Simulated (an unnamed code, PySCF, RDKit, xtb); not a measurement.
# OCS: from the formula to a structure, part 2 of 2

Only the formula OCS is given. Aim: find the structure of lowest free energy at 298.15 K, then its properties.

xtb, the unnamed code and PySCF; isolated molecules.

## Step 14: Electronic excitations (TD-CAM-B3LYP/def2-SVPD)

An in-house driver calls PySCF's response routines at TD-CAM-B3LYP/def2-SVPD; it has no typed input.

The log of the run:

```text
coarse grid: 3800 points
cycle   1  E = -511.1421311280  dE =  5.010e-01  |g| = 6.815e-01  |ddm| = 2.250e+00
cycle   2  E = -510.9494505569  dE =  1.927e-01  |g| = 1.262e+00  |ddm| = 1.208e+00
cycle   3  E = -511.2370689265  dE = -2.876e-01  |g| = 1.194e-01  |ddm| = 7.937e-01
cycle   4  E = -511.2404760007  dE = -3.407e-03  |g| = 4.927e-02  |ddm| = 1.680e-01
cycle   5  E = -511.2410810276  dE = -6.050e-04  |g| = 4.336e-03  |ddm| = 4.764e-02
cycle   6  E = -511.2410855105  dE = -4.483e-06  |g| = 5.844e-04  |ddm| = 7.298e-03
final grid: 34168 points
cycle   7  E = -511.3026811847  dE = -4.083e-06  |g| = 2.501e-03  |ddm| = 2.346e-02
cycle   8  E = -511.3026787275  dE =  2.457e-06  |g| = 4.482e-03  |ddm| = 4.355e-03
cycle   9  E = -511.3026823507  dE = -3.623e-06  |g| = 1.727e-04  |ddm| = 2.785e-03
cycle  10  E = -511.3026823560  dE = -5.330e-09  |g| = 1.109e-04  |ddm| = 3.589e-04
cycle  11  E = -511.3026823592  dE = -3.152e-09  |g| = 3.298e-05  |ddm| = 1.305e-04
cycle  12  E = -511.3026823595  dE = -2.757e-10  |g| = 2.800e-06  |ddm| = 3.331e-05
converged SCF energy = -511.3026823595

Static polarisability (au): isotropic 33.921, principal 25.417 25.417 50.930

Singlet excitations
state   eV       nm        f      main configurations
  1   5.4542    227.3   0.00000   H->L 0.49, H-1->L+1 0.49
  2   5.7292    216.4   0.00000   H-1->L+1 0.36, H->L 0.36, H->L+1 0.14
  3   5.7292    216.4   0.00000   H->L+1 0.36, H-1->L 0.36, H-1->L+1 0.14
  4   7.5624    163.9   0.04661   H-1->L+2 0.93
  5   7.5624    163.9   0.04661   H->L+2 0.93
  6   8.4173    147.3   0.70449   H-1->L 0.40, H->L+1 0.40
  7   8.4289    147.1   0.01084   H-1->L+3 0.70, H-1->L+6 0.11
  8   8.4289    147.1   0.01084   H->L+3 0.70, H->L+6 0.11

Triplet excitations (Tamm-Dancoff, eV): 4.7610 5.0656 5.0657
```

The roots found:

```
excited state  energy (eV)  strength
            1        5.454    0.0000
            2        5.729    0.0000
            3        5.729    0.0000
            4        7.562    0.0466
            5        7.562    0.0466
            6        8.417    0.7045
            7        8.429    0.0108
            8        8.429    0.0108
```

## Step 15: NMR shieldings (GIAO PBE0/pcSseg-1)

An in-house driver calls PySCF's response routines at GIAO PBE0/pcSseg-1; it has no typed input.

The log of the run:

```text
coarse grid: 3800 points
cycle   1  E = -511.1429757918  dE =  5.098e-01  |g| = 6.213e-01  |ddm| = 1.902e+00
cycle   2  E = -510.8083990013  dE =  3.346e-01  |g| = 1.484e+00  |ddm| = 1.009e+00
cycle   3  E = -511.2079374264  dE = -3.995e-01  |g| = 1.804e-01  |ddm| = 7.819e-01
cycle   4  E = -511.2160820531  dE = -8.145e-03  |g| = 7.528e-02  |ddm| = 2.284e-01
cycle   5  E = -511.2175548117  dE = -1.473e-03  |g| = 9.131e-03  |ddm| = 6.548e-02
cycle   6  E = -511.2175733885  dE = -1.858e-05  |g| = 2.336e-03  |ddm| = 8.812e-03
cycle   7  E = -511.2175747207  dE = -1.332e-06  |g| = 1.186e-04  |ddm| = 2.074e-03
final grid: 34168 points
cycle   8  E = -511.2483026370  dE =  5.430e-06  |g| = 1.038e-02  |ddm| = 1.329e-02
cycle   9  E = -511.2482488978  dE =  5.374e-05  |g| = 2.014e-02  |ddm| = 1.473e-02
cycle  10  E = -511.2483207626  dE = -7.186e-05  |g| = 2.052e-03  |ddm| = 9.917e-03
cycle  11  E = -511.2483217154  dE = -9.528e-07  |g| = 5.968e-04  |ddm| = 2.130e-03
cycle  12  E = -511.2483218164  dE = -1.010e-07  |g| = 3.080e-05  |ddm| = 5.671e-04
cycle  13  E = -511.2483218167  dE = -2.861e-10  |g| = 5.819e-06  |ddm| = 3.782e-05
converged SCF energy = -511.2483218167

GIAO shielding tensors (ppm)
atom      isotropic    diamagn.    paramagn.     s11        s22        s33       span
  0 C       20.904     262.537    -241.633   -112.736   -112.736    288.183    400.919
  1 O       62.845     399.633    -336.787   -113.196   -113.196    414.928    528.124
  2 S      761.406    1056.010    -294.604    611.311    611.311   1061.597    450.286
```

Isotropic shieldings, averaged over atoms that the bond graph makes equivalent (absolute, not shifts):

```
atoms  shielding (ppm)
   C1             20.9
   O2             62.8
   S3            761.4
```

## Step 16: The cation at the same geometry (PBE0/def2-TZVPD)

input.yaml

```yaml
crystal:
  periodic: [false, false, false]
  atoms:
    - symbol: C
      position_ang: [0.000000, 0.000000, -0.134147]
    - symbol: O
      position_ang: [0.000000, 0.000000, -1.297395]
    - symbol: S
      position_ang: [0.000000, 0.000000, 1.431542]
basis:
  gaussian:
    orbitals: def2-TZVPD
total_charge: 1
magnetization:
  spin_polarized: true
  initial_magnetization: 1
hamiltonian:
  xc: {name: PBE0}
```

Run with:

```sh
$ dft run input.yaml --threads 1 --pin off --max-ram 2610MiB --events-out events.jsonl --progress --plain --runs-dir runs
```

The log of the run:

```text
Warning: RAYON_NUM_THREADS=1 ignored (pool sized by the plan → 1); use --threads N
Functional definition: PBE0
  name "PBE0"
  parameter a = 0.25
  parameter kappa = 0.804
  parameter beta = 0.06672455060314922
  exchange = (1 - a)*pbe_x(kappa = kappa, mu = beta*pi^2/3) + a*exact_x
  correlation = pbe_c(beta = beta)
673 factors; their error is unknown
mean field evaluation 1: about -13885.6152 eV, gradient 6.3e1 eV
mean field evaluation 2: about -13696.6635 eV, gradient 1.8e2 eV
mean field evaluation 4: about -13900.4554 eV, gradient 2.6e1 eV
mean field evaluation 8: about -13902.8910 eV, gradient 1.3e-1 eV
mean field evaluation 16: about -13902.9338 eV, gradient 1.1e-3 eV
mean field -13902.93384338 eV, -510.9233949972 hartree, gradient 3.2e-5 eV, S^2 0.767627; 0 other end points of the search recorded, 0 dependent functions left out
reference -13902.93386563 eV, -510.9233958149 hartree; 15, 14 occupied and 108, 109 virtual orbitals, 673 factors
Total energy: -13902.93386563 eV, -510.9233958149 hartree
```

Wall time 4.2 s (1 thread of Arm Neoverse V2, shared host).

Difference from the parent: 11.28 eV.

## Step 17: The anion at the same geometry (PBE0/def2-TZVPD)

input.yaml

```yaml
crystal:
  periodic: [false, false, false]
  atoms:
    - {symbol: C, position_ang: [0.000000, 0.000000, -0.134147]}
    - {symbol: O, position_ang: [0.000000, 0.000000, -1.297395]}
    - {symbol: S, position_ang: [0.000000, 0.000000, 1.431542]}
basis:
  gaussian:
    orbitals: def2-TZVPD
total_charge: -1
magnetization:
  spin_polarized: true
  initial_magnetization: 1
hamiltonian:
  xc: {name: PBE0}
scf:
  lower_state_search: off
```

Run with:

```sh
$ dft run input.yaml --threads 1 --pin off --max-ram 2610MiB --events-out events.jsonl --progress --plain --runs-dir runs
```

The log of the run, cut to the lines that bear on the results:

```text
Warning: RAYON_NUM_THREADS=1 ignored (pool sized by the plan → 1); use --threads N
Functional definition: PBE0
  name "PBE0"
[...]
673 factors; their error is unknown
[...]
a density is far from that of the atoms, so the factors are made again for it
821 factors; integrals over basis functions are off by at most 1.3e-3 eV
mean field -13913.36420304 eV, -511.3067036447 hartree, gradient 4.4e-6 eV, S^2 0.751110; 0 other end points of the search recorded, 0 dependent functions left out
reference -13913.36423190 eV, -511.3067047054 hartree; 16, 15 occupied and 107, 108 virtual orbitals, 821 factors
Total energy: -13913.36423190 eV, -511.3067047054 hartree
Checks for a lower state left out: stability, starts, cluster_reference, orbital_swaps, neighbouring_geometries, increment
```

Wall time 8.4 s (1 thread of Arm Neoverse V2, shared host).

Parent less the species with the added electron: -0.85 eV. The extra electron isn't bound at this geometry, so the number measures the basis, not the molecule.

## Step 18: The triplet at the same geometry (PBE0/def2-TZVPD)

input.yaml

```yaml
crystal:
  periodic: [false, false, false]
  atoms:
    - symbol: C
      position_ang: [0.000000, 0.000000, -0.134147]
    - symbol: O
      position_ang: [0.000000, 0.000000, -1.297395]
    - symbol: S
      position_ang: [0.000000, 0.000000, 1.431542]
basis:
  gaussian:
    orbitals: def2-TZVPD
magnetization:
  spin_polarized: true
  initial_magnetization: 2
hamiltonian:
  xc: pbe0
```

Run with:

```sh
$ dft run input.yaml --threads 1 --pin off --max-ram 2610MiB --events-out events.jsonl --progress --plain --runs-dir runs
```

The log of the run:

```text
Warning: RAYON_NUM_THREADS=1 ignored (pool sized by the plan → 1); use --threads N
Functional definition: PBE0
  name "PBE0"
  parameter a = 0.25
  parameter kappa = 0.804
  parameter beta = 0.06672455060314922
  exchange = (1 - a)*pbe_x(kappa = kappa, mu = beta*pi^2/3) + a*exact_x
  correlation = pbe_c(beta = beta)
673 factors; their error is unknown
mean field evaluation 1: about -13904.1007 eV, gradient 3.4e1 eV
mean field evaluation 2: about -13858.7675 eV, gradient 9.2e1 eV
mean field evaluation 4: about -13908.4917 eV, gradient 1.1e1 eV
mean field evaluation 8: about -13908.9057 eV, gradient 7.7e-2 eV
mean field evaluation 16: about -13908.9472 eV, gradient 8.4e-5 eV
mean field evaluation 32: about -13908.9472 eV, gradient 1.3e-1 eV
mean field -13909.38319794 eV, -511.1604044056 hartree, gradient 3.4e-5 eV, S^2 2.009258; 3 other end points of the search recorded, 0 dependent functions left out
reference -13909.38324621 eV, -511.1604061795 hartree; 16, 14 occupied and 107, 109 virtual orbitals, 673 factors
Total energy: -13909.38324621 eV, -511.1604061795 hartree
```

Wall time 9.6 s (1 thread of Arm Neoverse V2, shared host).

It lies 4.83 eV above the singlet.

## Step 19: Stability of the closed-shell solution (PBE0/def2-SVP)

run.py

```python
# O=C=S
from pyscf import gto, dft

system = gto.M(
    atom='''
C      0.000000     0.000000    -0.134147
O      0.000000     0.000000    -1.297395
S      0.000000     0.000000     1.431542
''',
    basis='def2-svp',
    verbose=3,
    max_memory=1860,
)

mf = dft.RKS(system, xc='pbe0')
mf = mf.density_fit(auxbasis='def2-universal-jkfit')
mf.max_cycle = 100
mf.grids.level = 3
mf.kernel()
if not mf.converged:
    mf = mf.newton().run(mf.mo_coeff, mf.mo_occ)

e_final = mf.e_tot
print('E = %.10f Eh' % e_final)
mo_i, mo_e, stable_i, stable_e = mf.stability(internal=True, external=True, return_status=True)
print('stable: internal', stable_i, 'external', stable_e)
```

Run with:

```sh
$ OMP_NUM_THREADS=1 python run.py
```

The log of the run:

```text
converged SCF energy = -511.066298864092
E = -511.0662988641 Eh
<class 'pyscf.df.df_jk.DFRKS'> wavefunction is stable in the internal stability analysis
<class 'pyscf.df.df_jk.DFRKS'> wavefunction is stable in the real -> complex stability analysis
<class 'pyscf.df.df_jk.DFRKS'> wavefunction is stable in the RHF/RKS -> UHF/UKS stability analysis
stable: internal True external True
```

## Step 20: Results

This closing draws on all 2 parts.

| quantity | value |
| --- | --- |
| lowest structure found | O=C=S, singlet, C∞v |
| next finalist | [O][C][S] ‡, triplet, 72.6 kcal/mol higher in G |
| share at equilibrium, among the finalists | 100.0 % |
| funnel | 3 starts, 2 minima at GFN2-xTB, 4 screening runs, 3 relaxed, 3 ranked |
| harmonic wavenumbers, lowest and highest (r2SCAN-D4/def2-SVP) | 519 and 2159 cm⁻¹ |
| rotational constants, same geometry | 0.2016 cm⁻¹ |
| dipole moment (PBE0/def2-TZVPD) | 0.80 D |
| HOMO energy (PBE0/def2-TZVPD) | -8.71 eV |
| LUMO energy (PBE0/def2-TZVPD) | -1.03 eV |
| HOMO–LUMO gap (PBE0/def2-TZVPD) | 7.68 eV |
| lowest excitation (TD-CAM-B3LYP/def2-SVPD) | 5.45 eV (f = 0.000) |
| lowest triplet excitation, same level, Tamm-Dancoff | 4.76 eV |
| vertical ionisation energy | 11.28 eV |
| vertical electron affinity | -0.85 eV (unbound: the value depends on the basis) |
| vertical triplet less singlet | +4.83 eV |

The search ends on `O=C=S`. The margin of 72.6 kcal/mol over the next finalist is beyond the usual error of the last level; it says nothing of structures that weren't ranked. r2SCAN-D4/def2-SVP, r2SCAN-D4/def2-SVP, relaxed, HF/def2-TZVPP and MP2/def2-TZVPP already put its bonding pattern lowest among the structures in one piece. A large T1 diagnostic among the finalists warns that one reference determinant may not suffice. It concerns: the finalist [C]1[O][S]1 ‡ (singlet). Measured dipole moment: 0.715 D (quoted in “A Combined Experimental/Quantum-Chemical Study of Tetrel, Pnictogen, and Chalcogen Bonds of Linear Triatomic Molecules”, 2021, pmc:8623034); the calculated dipole moment, 0.80 D, differs by +0.08 D. 2 values of this kind are on record (0.715 to 0.715196 D); this one was drawn at random. Measured bands beside the harmonic value that lies nearest after scaling by 0.96 (printed unscaled): 520 cm⁻¹ (a printed reference work, monograph), calculated 519 cm⁻¹; 859 cm⁻¹ (a printed reference work, monograph), calculated 901 cm⁻¹; 2062 cm⁻¹ (a printed reference work, monograph), calculated 2159 cm⁻¹. The calculated values lie -0.2 to +4.9 % away; anharmonicity is left out, and bands are matched by nearness alone, so a match can be wrong and a large miss can look smaller than it is. Of 6 measured bands 3 are shown: one to each calculated mode, the highest modes. The search is not exhaustive (a finite list of starts, one conformer a finalist), so a lower isomer can't be ruled out.

‡ marks the bonded skeleton alone, with all bonds drawn single: no Lewis structure was assigned that passes a check against the bond lengths.
